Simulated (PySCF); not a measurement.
# SCS-MP2/6-31G(d) (spherical functions) run of C4H8 (isobutene)

What is the energy change on altering one bond length of C4H8 (isobutene) at SCS-MP2/6-31G* (spherical functions)? The job is set up through a Python script.

The results are computed with PySCF 2.14.0.

4 further runs of the same task are left out: 4 set aside as unsound or not needed. Runs told in other sessions of the task aren't counted.

**Experimental background.**

Isobutene, C₄H₈: measured properties of the free molecule

Millimetre and submillimetre absorption spectroscopy of low-pressure gas at room temperature gives the rotational constants of the main isotopologue in its ground vibrational state: A = 9133.36452 ± 0.00012 MHz, B = 8381.87456 ± 0.00012 MHz and C = 4615.97690 ± 0.00011 MHz [1]. These constants include zero-point vibrational averaging, whose effect far exceeds the quoted uncertainties; constants computed from an equilibrium geometry would normally be slightly larger.

Gas-phase infrared spectroscopy, quoted from earlier work, places the A₁ fundamental ν₄ at 1661.1 cm⁻¹ [1]. For ν₁₉ (B₁) and ν₂₂ (B₂), the middle of three band features lies at 889.7 and 3086.0 cm⁻¹ respectively [1]. The B₁ and B₂ labels exchange if the molecular axes are chosen differently. All three are anharmonic fundamentals; for the C–H stretch ν₂₂, the harmonic frequency is higher by roughly 100 cm⁻¹ or more.

Two kinds of spectroscopy give the barrier to methyl internal rotation, both quoted from earlier work. Torsional vibrations in the gas phase lead to an effective barrier of 728 ± 3 cm⁻¹, or about 2.1 kcal/mol, while a microwave study gives 2.21 kcal/mol; the source regards the two as similar, and reports a higher barrier from the solid [1]. The gas-phase difference may come from the models used to extract the barrier. An old compiled value is 9.2 kJ/mol [7], close to the microwave result.

Compiled thermochemical data give an ideal-gas formation enthalpy of −17.9 kJ/mol at 298 K [2]. An older compilation has −3.343 kcal/mol [3], less negative than the modern value of about −4.0 kcal/mol. The compiled enthalpy of combustion to liquid water, −647.2 kcal/mol [8], is also old, and about 2 kcal/mol too large in magnitude.

Other compiled values are a first ionisation energy of 9.23 eV [4], a dipole moment of 0.5 debye [5] and, from proton NMR, a shift of 4.6 ppm for the olefinic =CH₂ protons [6]. They serve as general checks rather than fine tests.

Sources

[1] "Millimetre and submillimetre spectroscopy of isobutene and its detection in the molecular cloud G+0.693" (2023, arXiv:2309.17236)
[2] a printed reference work, on hydrocarbon photochemistry in outer planet atmospheres
[3] a printed reference work, on heats and free energies of formation of compounds
[4] a printed reference work, on ionisation energies of atoms and small molecules
[5] a printed reference work, on calculated versus experimental dipole moments of hydrocarbons
[6] a printed reference work, on proton NMR chemical shifts of organic compounds
[7] a printed reference work, on rotational constants, vibrational frequencies and rotation barriers of molecules
[8] a printed reference work, on heats of combustion of organic compounds

The runs below aren't set against these values.

## Step 1: Starting point

C4H8: 12 atoms, total charge 0, spin state singlet. SMILES: `C=C(C)C`. The coordinates come from a GFN2-xTB relaxation.

Bond lengths: C1–C2 1.324 Å, C2–C3 1.504 Å, C2–C4 1.504 Å, C1–H5 1.077 Å, C1–H6 1.077 Å, C3–H7 1.089 Å, C3–H8 1.089 Å, C3–H9 1.087 Å, C4–H10 1.089 Å, C4–H11 1.089 Å, C4–H12 1.086 Å. Some angles: C1–C2–C3 121.1°, C1–C2–C4 121.1°, C3–C2–C4 117.8°, C2–C1–H5 121.9°, C2–C1–H6 121.8°, C2–C3–H7 110.4°, C2–C3–H8 110.4°, C2–C3–H9 111.6°, C2–C4–H10 110.4°, C2–C4–H11 110.4°.

## Step 2: A single-point energy at SCS-MP2/6-31G(d) (spherical functions)

Input file geometry.xyz:

```xyz
12
C4H8
C     -0.897590     1.187450    -0.263890
C     -0.109400     0.148820    -0.032560
C      0.186100    -0.304240     1.370920
C      0.515320    -0.619420    -1.165240
H     -1.120920     1.520010    -1.263300
H     -1.354680     1.743190     0.537140
H     -0.732760    -0.600390     1.874810
H      0.630330     0.506570     1.946890
H      0.870360    -1.148440     1.382230
H     -0.255610    -1.048820    -1.803670
H      1.122810     0.040790    -1.782470
H      1.146060    -1.425510    -0.800870
```

Input file calc.py:

```python
from pyscf import gto, mp

mol = gto.M(
    atom='geometry.xyz',
    max_memory=1860,
    verbose=4,
    basis='6-31g*',
)

mf = mol.RHF()
mf.conv_tol = 1e-10
mf.kernel()
if not mf.converged:
    mf = mf.newton().run(mf.mo_coeff, mf.mo_occ)

pt = mp.MP2(mf, frozen=4).run()
energy = mf.e_tot + 1.2 * pt.e_corr_os + pt.e_corr_ss / 3
print('E(%s) = %.9f' % ('SCS-MP2', energy))
```

The run is started by

```sh
$ OMP_NUM_THREADS=1 python calc.py
```

The log of the run:

```text
PySCF version 2.14.0

[INPUT] num. atoms = 12
[INPUT] num. electrons = 32
[INPUT] charge = 0
[INPUT] spin (= nelec alpha-beta = 2S) = 0
[INPUT] symmetry False subgroup None
[INPUT] Mole.unit = angstrom
[INPUT] Symbol           X                Y                Z      unit          X                Y                Z       unit  Magmom
[INPUT]  1 C     -0.897590000000   1.187450000000  -0.263890000000 AA   -1.696199272148   2.243955286615  -0.498679827011 Bohr   0.0
[INPUT]  2 C     -0.109400000000   0.148820000000  -0.032560000000 AA   -0.206736038027   0.281229041858  -0.061529482616 Bohr   0.0
[INPUT]  3 C      0.186100000000  -0.304240000000   1.370920000000 AA    0.351678031782  -0.574930276138   2.590663338689 Bohr   0.0
[INPUT]  4 C      0.515320000000  -0.619420000000  -1.165240000000 AA    0.973813666511  -1.170534156078  -2.201984469388 Bohr   0.0
[INPUT]  5 H     -1.120920000000   1.520010000000  -1.263300000000 AA   -2.118231807547   2.872402606600  -2.387291013163 Bohr   0.0
[INPUT]  6 H     -1.354680000000   1.743190000000   0.537140000000 AA   -2.559974186426   3.294151683081   1.015047490549 Bohr   0.0
[INPUT]  7 H     -0.732760000000  -0.600390000000   1.874810000000 AA   -1.384715715036  -1.134572667928   3.542877435596 Bohr   0.0
[INPUT]  8 H      0.630330000000   0.506570000000   1.946890000000 AA    1.191151068097   0.957278562921   3.679088894654 Bohr   0.0
[INPUT]  9 H      0.870360000000  -1.148440000000   1.382230000000 AA    1.644742029776  -2.170237070495   2.612036141158 Bohr   0.0
[INPUT] 10 H     -0.255610000000  -1.048820000000  -1.803670000000 AA   -0.483032894700  -1.981982553966  -3.408442319094 Bohr   0.0
[INPUT] 11 H      1.122810000000   0.040790000000  -1.782470000000 AA    2.121803389923   0.077081928621  -3.368380125253 Bohr   0.0
[INPUT] 12 H      1.146060000000  -1.425510000000  -0.800870000000 AA    2.165739522319  -2.693823487829  -1.513424961380 Bohr   0.0

nuclear repulsion = 120.128337455195
number of shells = 40
number of NR pGTOs = 140
number of NR cGTOs = 72
basis = 6-31g*
ecp = {}

******** <class 'pyscf.scf.hf.RHF'> ********
method = RHF
initial guess = minao
damping factor = 0
level_shift factor = 0
DIIS = <class 'pyscf.scf.diis.CDIIS'>
diis_start_cycle = 1
diis_space = 8
diis_damp = 0
SCF conv_tol = 1e-10
SCF conv_tol_grad = None
SCF max_cycles = 50
direct_scf = True
direct_scf_tol = 1e-13
Set gradient conv threshold to 1e-05
Initial guess from minao.
init E= -156.722902499575
  HOMO = -0.2384075552968  LUMO = 0.0572995589855423  gap/eV = 8.04660
cycle= 1 E= -156.059861124177  delta_E= 0.663  |g|= 0.328  |ddm|= 2.77
  HOMO = -0.337204644222024  LUMO = 0.16485028637406  gap/eV = 13.66161
cycle= 2 E= -156.097548812816  delta_E= -0.0377  |g|= 0.0999  |ddm|= 0.38
  HOMO = -0.337700043006253  LUMO = 0.176856133585682  gap/eV = 14.00179
cycle= 3 E= -156.100399223898  delta_E= -0.00285  |g|= 0.0499  |ddm|= 0.145
  HOMO = -0.337088430469644  LUMO = 0.175255051294436  gap/eV = 13.94158
cycle= 4 E= -156.101089138729  delta_E= -0.00069  |g|= 0.00488  |ddm|= 0.0557
  HOMO = -0.336477157988653  LUMO = 0.175809476481444  gap/eV = 13.94003
cycle= 5 E= -156.101098440946  delta_E= -9.3e-06  |g|= 0.00134  |ddm|= 0.00934
  HOMO = -0.336702572259842  LUMO = 0.175682019253983  gap/eV = 13.94269
cycle= 6 E= -156.101099304106  delta_E= -8.63e-07  |g|= 0.000456  |ddm|= 0.00254
  HOMO = -0.33662739416331  LUMO = 0.175749546122089  gap/eV = 13.94249
cycle= 7 E= -156.10109942513  delta_E= -1.21e-07  |g|= 0.000146  |ddm|= 0.000969
  HOMO = -0.336634734400346  LUMO = 0.175744686390267  gap/eV = 13.94255
cycle= 8 E= -156.10109944213  delta_E= -1.7e-08  |g|= 3.96e-05  |ddm|= 0.000443
  HOMO = -0.336627671530204  LUMO = 0.175750320819356  gap/eV = 13.94252
cycle= 9 E= -156.101099443185  delta_E= -1.06e-09  |g|= 1.34e-05  |ddm|= 9.59e-05
  HOMO = -0.336631173286468  LUMO = 0.175747761271342  gap/eV = 13.94254
cycle= 10 E= -156.101099443301  delta_E= -1.16e-10  |g|= 1.44e-06  |ddm|= 3.55e-05
  HOMO = -0.336631199474856  LUMO = 0.175747722468288  gap/eV = 13.94254
cycle= 11 E= -156.101099443303  delta_E= -1.88e-12  |g|= 3.13e-07  |ddm|= 3.53e-06
  HOMO = -0.336631241602658  LUMO = 0.175747700492783  gap/eV = 13.94254
Extra cycle  E= -156.101099443302  delta_E= 8.53e-13  |g|= 1.2e-07  |ddm|= 5.88e-07
converged SCF energy = -156.101099443302

******** <class 'pyscf.mp.mp2.RMP2'> ********
nocc = 12, nmo = 68
frozen orbitals 4
E(RMP2) = -156.613008834544  E_corr = -0.511909391242323
E(SCS-RMP2) = -156.611307187794  E_corr = -0.510207744491736
E_corr(same-spin) = -0.120096374998905
E_corr(oppo-spin) = -0.391813016243418
E(SCS-MP2) = -156.611307188
```

Wall time 1.8 s (1 thread of Arm Neoverse V1, shared host); peak memory 0.16 GiB.

## Step 3: The distorted shape

Input file job.py:

```python
from pyscf import gto, mp

mol = gto.Mole()
mol.atom = '''
C   -1.085001   1.417916   0.075905
C   -0.296811   0.379286   0.307235
C   -0.001311  -0.073774   1.710715
C    0.515320  -0.619420  -1.165240
H   -1.308331   1.750476  -0.923505
H   -1.542091   1.973656   0.876935
H   -0.920171  -0.369924   2.214605
H    0.442919   0.737036   2.286685
H    0.682949  -0.917974   1.722025
H   -0.255610  -1.048820  -1.803670
H    1.122810   0.040790  -1.782470
H    1.146060  -1.425510  -0.800870
'''
mol.charge = 0
mol.max_memory = 1860
mol.basis = '6-31g*'
mol.verbose = 3
mol.build()

calc0 = mol.RHF()
calc0.conv_tol = 1e-10
calc0.kernel()
if not calc0.converged:
    calc0 = calc0.newton().run(calc0.mo_coeff, calc0.mo_occ)

pt = mp.MP2(calc0, frozen=4).run()
etot = calc0.e_tot + 1.2 * pt.e_corr_os + pt.e_corr_ss / 3
print('Final energy', etot)
```

The run is started by

```sh
$ OMP_NUM_THREADS=1 python job.py
```

The log of the run:

```text
converged SCF energy = -156.043211091242
E(RMP2) = -156.558851517761  E_corr = -0.515640426519326
E(SCS-RMP2) = -156.559180562894  E_corr = -0.515969471652682
Final energy -156.55918056289426
```

Run time: 1.8 s. Hardware: 1 thread of Arm Neoverse V1, shared host; peak memory 0.16 GiB.

## Step 4: Results

At SCS-MP2/6-31G* (spherical functions), 4 core orbitals frozen:

```
                                                         quantity          value
                                        first shape: total energy  -156.61131 Eh
                first shape: dipole moment (Hartree–Fock density)         0.48 D
                 first shape: HOMO energy (Hartree–Fock orbitals)       -9.16 eV
                 first shape: LUMO energy (Hartree–Fock orbitals)        4.78 eV
               first shape: HOMO–LUMO gap (Hartree–Fock orbitals)       13.94 eV
         first shape: correlation energy (4 core orbitals frozen)     -510.2 mEh
                                    distorted shape: total energy  -156.55918 Eh
            distorted shape: dipole moment (Hartree–Fock density)         0.41 D
             distorted shape: HOMO energy (Hartree–Fock orbitals)       -9.49 eV
             distorted shape: LUMO energy (Hartree–Fock orbitals)        4.96 eV
           distorted shape: HOMO–LUMO gap (Hartree–Fock orbitals)       14.45 eV
     distorted shape: correlation energy (4 core orbitals frozen)     -516.0 mEh
energy change with the C2–C4 bond stretched from 1.504 to 1.956 Å       1.418 eV
```

With the C2–C4 bond stretched from 1.504 to 1.956 Å the energy rises by 1.42 eV (33 kcal/mol). The first shape isn't relaxed at this level, so the change isn't measured from a minimum. Mulliken charges (first shape) of the mean-field density run from -0.53 on C3 to +0.18 on H7. Mulliken charges (distorted shape) of the mean-field density run from -0.53 on C3 to +0.18 on H7.
